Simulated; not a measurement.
**Sn (diamond type): testing the settings of optics runs**

Does this optics input for Sn (diamond type) end well? It is run as it stands.

Program: an electronic-structure code. Level of theory: plane waves, PAW; settings as the input shows. These are calculated values, not measurements.

**Experimental background.**

Gray tin (α-Sn): measured properties of the diamond-structure phase

In gray tin each atom is bound covalently to four tetrahedral neighbours in the diamond structure (Fd-3m), and reference works give a cubic lattice constant of 6.4892 Å at room temperature [4] and a density of 5.75 g/cm³ [7]. This open structure is the stable one only below the transition to metallic white tin at 286.2 K, so gray tin at room temperature is metastable.

The two phases lie close in energy. Forming gray tin from white tin at the transition has a compiled enthalpy of −2.25 kJ/mol [2]. That figure includes the thermal and zero-point energies of both phases, whose difference is not negligible beside so small a quantity, and it should not be equated with a static energy difference.

The lattice vibrations were measured on a bulk crystal at 90 K by inelastic neutron scattering, and the frequencies are quoted here from a compilation. The optical mode at Γ lies at 6.00 ± 0.06 THz [1]. At X the modes are TA 1.25 ± 0.06, LA/LO 4.67 ± 0.06 and TO 5.51 ± 0.08 THz; at L they are TA 1.00 ± 0.04, LA 4.15 ± 0.04, LO 4.89 ± 0.08 and TO 5.74 ± 0.12 THz [1]. The compiled molar heat capacity at constant pressure is 19.09 J/(mol K) at 100 K [1] and 25.656 J/(mol K) at the transition [2]. A compiled standard entropy of 44.8 J/(mol K) [8] is slightly above the usual value, near 44.

The bonding leaves no gap between filled and empty states: the compiled band gap at 300 K is 0.0 eV [6], as expected of a zero-gap semimetal. The light electron at Γ8 has a density-of-states mass of 0.0236 ± 0.0002 m₀ at 1.3 K [10]. Interband magnetoreflection gives hole masses of 0.195 m₀ at Γ8 and 0.058 m₀ at Γ7 [10]. Infrared reflectance at room temperature gives a high-frequency dielectric constant of 24 [9].

At higher energies, reflectance shows a valence-band splitting of 0.47 eV in the E1 peak [14]. The same compilation places the X4 to X1 transition at 3.5 eV at room temperature [14], but this is an old assignment of the E2 peak, and the number is safer as a peak position than as a level separation at X.

One value comes from a strained film. For 20 nm of α-Sn grown by molecular-beam epitaxy on InSb(100), under about 0.22 % in-plane compression, conversion electron Mössbauer spectroscopy at room temperature gives a ¹¹⁹Sn isomer shift of 2.13 ± 0.01 mm/s relative to SnO₂ [5]. The α-Sn peak dominates the spectra, with a small SnO₂ peak beside it [5].

Some values filed under gray tin belong to white tin and are no test of the diamond structure. Among them are the superconducting critical temperature of 3.722 ± 0.001 K [13], the resistivity of 11.4 × 10⁻⁶ Ω cm at 20 °C [11] and the sublimation enthalpy of 301.2 ± 1.7 kJ/mol at 298.15 K [3]. A linear expansion coefficient of 21.2 × 10⁻⁶ /K at room temperature [12] probably belongs there too, since gray tin expands far less.

Sources

[1] a printed reference work, on heat capacities and phonon frequencies of group IV semiconductors
[2] a printed reference work, on thermodynamic properties of polymorphic elements and minerals
[3] a printed reference work, on standard thermochemical values of elements and compounds
[4] a printed reference work, on crystal structure and properties of common semiconductors
[5] "Structural and electronic properties of the pure and stable elemental 3D topological Dirac semimetal $\alpha$-Sn" (2019, arXiv:1912.01470)
[6] a printed reference work, on band gaps and properties of common semiconductors
[7] a printed reference work, on properties of elemental and III-V semiconductors
[8] a printed reference work, on standard thermodynamic properties of inorganic and organic substances
[9] a printed reference work, on dielectric, optical and structural data of semiconductors
[10] a printed reference work, on effective masses and transport in group IV semiconductors
[11] a printed reference work, on electrical resistivities of metals, alloys and insulators
[12] a printed reference work, on dielectric and thermal expansion data for electronic materials
[13] a printed reference work, on critical temperatures and properties of superconducting elements
[14] a printed reference work, on interband reflectance and modulation spectroscopy of semiconductors

This is context; the session makes no direct comparison.

**1. The structure to begin with**

It takes space group Fd-3m (No. 227, cubic). The conventional cell has a = 6.569 Å, b = 6.569 Å, c = 6.569 Å, α = 90.00°, β = 90.00°, γ = 90.00°. Around Sn (site symmetry -43m) lie 4 Sn at 2.84 Å.

As a file:

```xyz
2
Lattice="0.0000 3.2845 3.2845 3.2845 0.0000 3.2845 3.2845 3.2845 0.0000" Properties=species:S:1:pos:R:3 pbc="T T T"
Sn    0.0000    0.0000    0.0000
Sn    1.6422    1.6422    1.6422
```

Cell and atoms come from an earlier r2SCAN relaxation. No run includes spin-orbit coupling, which matters for Sn.

For scale, an earlier run with the standard settings (PBE, 6×6×6, gaussian width 0.1 eV, scissors 0 eV) gave tallest peak of ε₂: 33.9 at 3.15 eV.

**2. Try 1**

Contents of input.yaml:

```yaml
crystal:
  lattice:
    - [0.0, 3.2844597788, 3.2844597788]
    - [3.2844597788, 0.0, 3.2844597788]
    - [3.2844597788, 3.2844597788, 0.0]
  atoms:
    - { symbol: Sn, position: [0.0, 0.0, 0.0] }
    - { symbol: Sn, position: [0.25, 0.25, 0.25] }
kpoints:
  mp_grid: { grid: [4, 4, 4] }
hamiltonian:
  xc: lda
scf:
  occupations: { method: fermi_dirac, width: 0.02 }
output:
  optics:
    e_range: [0, 6]
    de: 0.1
    sigma: 0.4
    scissors: 0
    scheme: gaussian
    drude_damping: 0.05
    bands: scf
    eta: 0.1
```

Command:

```sh
> dft run input.yaml --threads 4 --pin off --max-ram 3686MiB --backend cpu --events-out ev --progress --plain --runs-dir out
```

The log of the run:

```text
Error: YAML parse error: error: line 24 column 5: unknown field `eta`, expected one of e_range, de, sigma, scheme, scissors, drude_damping, nscf_kmesh, kdotp_interpolation, bands, direct_gap_floor, off_mesh_gap_check, smearing_carriers
  --> <input>:24:5
   |
22 |     drude_damping: 0.05
23 |     bands: scf
24 |     eta: 0.1
   |     ^ unknown field `eta`, expected one of e_range, de, sigma, scheme, scissors, drude_damping, nscf_kmesh, kdotp_interpolation, bands, direct_gap_floor, off_mesh_gap_check, smearing_carriers
25 | checkpoint: { write: ck, compress: false, write_wavefunctions: false,…
   |
```

It took 0.03 s on 4 threads of Arm Neoverse V2, shared host; peak memory 0.021 GiB.

What is wrong: The program refused the input. Optics has no key eta. Fix: remove it; the width is sigma.

**3. How the runs ended**

```tsv
try	settings	ended	fault	time
1	LDA, 4×4×4, gaussian width 0.4 eV, scissors 0 eV	refused	optics has no key eta	0.03 s
```

In words: 1 refused. No run passed without a fault or warning, so no result is quoted.
